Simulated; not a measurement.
**C4H4O (SMILES c1ccoc1): r2SCAN0/def2-SVP**

What is the vertical ionisation energy of C4H4O at r2SCAN0/def2-SVP? 

The results are computed with an electronic-structure code.

40 further runs of the same task are left out: 40 set aside as unsound or not needed.

**What is known from experiment.**

Furan is a planar aromatic ring of four carbon atoms and one oxygen, with C₂ᵥ symmetry. The atoms are numbered from oxygen, so that C2 and C5 are the α carbons and C3 and C4 the β carbons.

A compiled substitution structure from microwave spectroscopy has C–O bonds of 1.362 Å, C2–C3 bonds of 1.361 Å, a C3–C4 bond of 1.431 Å and a C–O–C angle of 106.6° [6]. Substitution lengths contain residual vibrational effects and can differ from equilibrium ones by a few thousandths of an ångström. The C3–C4 bond is clearly the longest in the ring, but the 0.001 Å between C–O and C2–C3 does not settle their order at equilibrium. The electric dipole moment is given in a reference work as 0.66 D [5].

The first ionisation energy is listed in reference works as 8.88 eV [2] and 8.883 eV [3], which are the same to within rounding. A compiled O 1s binding energy from X-ray photoelectron spectroscopy is 539.4 ± 0.2 eV [4].

At the carbon K-edge, the static X-ray absorption spectrum of un-pumped furan gas, taken in transmission with an attosecond high-harmonic source, has a double peak at about 285.6 and 286.5 eV [7]. The two peaks are assigned to C 1s → π* transitions of the two inequivalent kinds of carbon [7]. They are excitation energies, to be compared with core-excited states and not with C 1s ionisation energies. Their separation is about 0.9 eV.

Positrons bind to the molecule with an energy of 52 ± 5 meV, derived from the shift of the C–H stretch resonance in the energy-resolved annihilation spectrum of the gas [1].

Sources

[1] "Positron annihilation and binding in aromatic and other ring molecules" (2023, arXiv:2312.02779)
[2] a printed reference work, on atmospheric pressure photoionization in mass spectrometry
[3] a printed reference work, on ionisation energies and formation enthalpies of molecules
[4] a printed reference work, on core-level binding energies of small gas molecules
[5] a printed reference work, on electric dipole moments of carbon-containing molecules
[6] a printed reference work, on microwave structures of aromatic five-membered ring molecules
[7] "Non-Adiabatic Electronic and Vibrational Ring-Opening Dynamics resolved with Attosecond Core-Level Spectroscopy" (2022, arXiv:2209.04330)

The runs below aren't set against these values.

**1. The molecule**

C4H4O: 9 atoms, total charge 0, spin state singlet. As SMILES, `c1ccoc1`. The shape is that of a PBE0-D4/def2-TZVP optimisation.

Bond lengths: C1–C2 1.427 Å, C2–C3 1.353 Å, C3–O4 1.351 Å, C1–C5 1.353 Å, O4–C5 1.351 Å, C1–H6 1.078 Å, C2–H7 1.078 Å, C3–H8 1.077 Å, C5–H9 1.077 Å. Some angles: C1–C2–C3 106.0°, C2–C1–C5 106.0°, C2–C3–O4 110.5°, C3–O4–C5 107.0°, C1–C5–O4 110.5°, C1–C2–H7 127.6°, C3–C2–H7 126.5°, C2–C1–H6 127.6°, C5–C1–H6 126.5°, C2–C3–H8 133.4°.

**2. The energy at r2SCAN0/def2-SVP**

Contents of input.yaml:

```yaml
crystal:
  periodic: [false, false, false]
  atoms:
    - {symbol: C, position_ang: [0.281100, 0.977400, -0.084000]}
    - {symbol: C, position_ang: [0.817600, -0.248800, -0.579600]}
    - {symbol: C, position_ang: [-0.000500, -1.224800, -0.122600]}
    - {symbol: O, position_ang: [-1.001000, -0.697400, 0.616400]}
    - {symbol: C, position_ang: [-0.817300, 0.641100, 0.630900]}
    - {symbol: H, position_ang: [0.663600, 1.973100, -0.240900]}
    - {symbol: H, position_ang: [1.694300, -0.382300, -1.192800]}
    - {symbol: H, position_ang: [-0.006600, -2.296600, -0.230700]}
    - {symbol: H, position_ang: [-1.542600, 1.212000, 1.186300]}
basis:
  gaussian:
    orbitals: def2-SVP
total_charge: 0
hamiltonian:
  xc: {name: r2SCAN0}
accuracy: high
output:
  orbitals: {seedname: orbitals}
```

Launch:

```sh
$ dft run input.yaml --threads 1 --pin off --max-ram 3480MiB --events-out events.jsonl --progress --plain --runs-dir runs
```

Log:

```text
Warning: RAYON_NUM_THREADS=1 ignored (pool sized by the plan → 1); use --threads N
Functional definition: r2SCAN0
  name "r2SCAN0"
  parameter a = 0.25
  parameter k0 = 0.174
  parameter k1 = 0.065
  parameter a1 = 4.9479
  exchange = (1 - a)*r2scan_x(k0 = k0, k1 = k1, a1 = a1) + a*exact_x
  correlation = r2scan_c
2169 factors; integrals over basis functions are off by at most 3.3e-9 eV
mean field evaluation 1: about -6246.1613 eV, gradient 3.9e1 eV
mean field evaluation 2: about -6246.0704 eV, gradient 4.0e1 eV
mean field evaluation 4: about -6249.9781 eV, gradient 2.9e0 eV
mean field evaluation 8: about -6250.2820 eV, gradient 1.3e-1 eV
mean field evaluation 16: about -6250.2820 eV, gradient 3.2e-5 eV
mean field -6250.28202886 eV, -229.6936279672 hartree, gradient 4.3e-8 eV, S^2 0.000000; 0 other end points of the search recorded, 0 dependent functions left out
reference -6250.28202937 eV, -229.6936279862 hartree; 18, 18 occupied and 72, 72 virtual orbitals, 2169 factors
Total energy: -6250.28202937 eV, -229.6936279862 hartree
```

Run time: 11 s. Hardware: 1 thread of Arm Neoverse V2, shared host; peak memory 0.35 GiB.

**3. The doublet cation at the same level**

Contents of run.yaml:

```yaml
crystal:
  periodic: [false, false, false]
  atoms:
    - {symbol: C, position_ang: [0.281100, 0.977400, -0.084000]}
    - {symbol: C, position_ang: [0.817600, -0.248800, -0.579600]}
    - {symbol: C, position_ang: [-0.000500, -1.224800, -0.122600]}
    - {symbol: O, position_ang: [-1.001000, -0.697400, 0.616400]}
    - {symbol: C, position_ang: [-0.817300, 0.641100, 0.630900]}
    - {symbol: H, position_ang: [0.663600, 1.973100, -0.240900]}
    - {symbol: H, position_ang: [1.694300, -0.382300, -1.192800]}
    - {symbol: H, position_ang: [-0.006600, -2.296600, -0.230700]}
    - {symbol: H, position_ang: [-1.542600, 1.212000, 1.186300]}
basis:
  gaussian:
    orbitals: def2-SVP
magnetization:
  spin_polarized: true
  initial_magnetization: 1
total_charge: 1
hamiltonian:
  xc: {name: r2SCAN0}
accuracy: high
output:
  orbitals: {seedname: orbitals}
```

Launch:

```sh
$ dft run run.yaml --threads 1 --pin off --max-ram 3480MiB --events-out events.jsonl --progress --plain --runs-dir runs
```

Log:

```text
Warning: RAYON_NUM_THREADS=1 ignored (pool sized by the plan → 1); use --threads N
Functional definition: r2SCAN0
  name "r2SCAN0"
  parameter a = 0.25
  parameter k0 = 0.174
  parameter k1 = 0.065
  parameter a1 = 4.9479
  exchange = (1 - a)*r2scan_x(k0 = k0, k1 = k1, a1 = a1) + a*exact_x
  correlation = r2scan_c
2169 factors; integrals over basis functions are off by at most 3.3e-9 eV
mean field evaluation 1: about -6235.1982 eV, gradient 3.6e1 eV
mean field evaluation 2: about -6235.9671 eV, gradient 3.6e1 eV
mean field evaluation 4: about -6241.0710 eV, gradient 2.1e0 eV
mean field evaluation 8: about -6241.3840 eV, gradient 2.0e-1 eV
mean field evaluation 16: about -6241.3847 eV, gradient 3.0e-4 eV
mean field evaluation 32: about -6241.3847 eV, gradient 9.7e-8 eV
mean field -6241.38465163 eV, -229.3666553850 hartree, gradient 9.7e-8 eV, S^2 0.770814; 2 other end points of the search recorded, 0 dependent functions left out
reference -6241.38465278 eV, -229.3666554272 hartree; 18, 17 occupied and 72, 73 virtual orbitals, 2169 factors
Total energy: -6241.38465278 eV, -229.3666554272 hartree
```

Wall time 23 s (1 thread of Arm Neoverse V2, shared host); peak memory 0.54 GiB.

**4. Results**

Level: r2SCAN0/def2-SVP.

| quantity | value |
| --- | --- |
| singlet C4H4O: total energy | -229.69363 Eh |
| singlet C4H4O: HOMO energy | -6.80 eV |
| singlet C4H4O: LUMO energy | 0.55 eV |
| singlet C4H4O: HOMO–LUMO gap | 7.36 eV |
| doublet cation: total energy | -229.36666 Eh |
| doublet cation: HOMO energy (highest over α and β) | -15.04 eV |
| doublet cation: LUMO energy (lowest over α and β) | -10.96 eV |
| doublet cation: ⟨S²⟩ | 0.771 |
| vertical ionisation energy (to the doublet cation) | 8.897 eV |

Removing an electron at fixed nuclei costs 8.90 eV (205 kcal/mol). −ε(HOMO) before ionisation, 6.80 eV, is 2.09 eV below this ionisation energy.
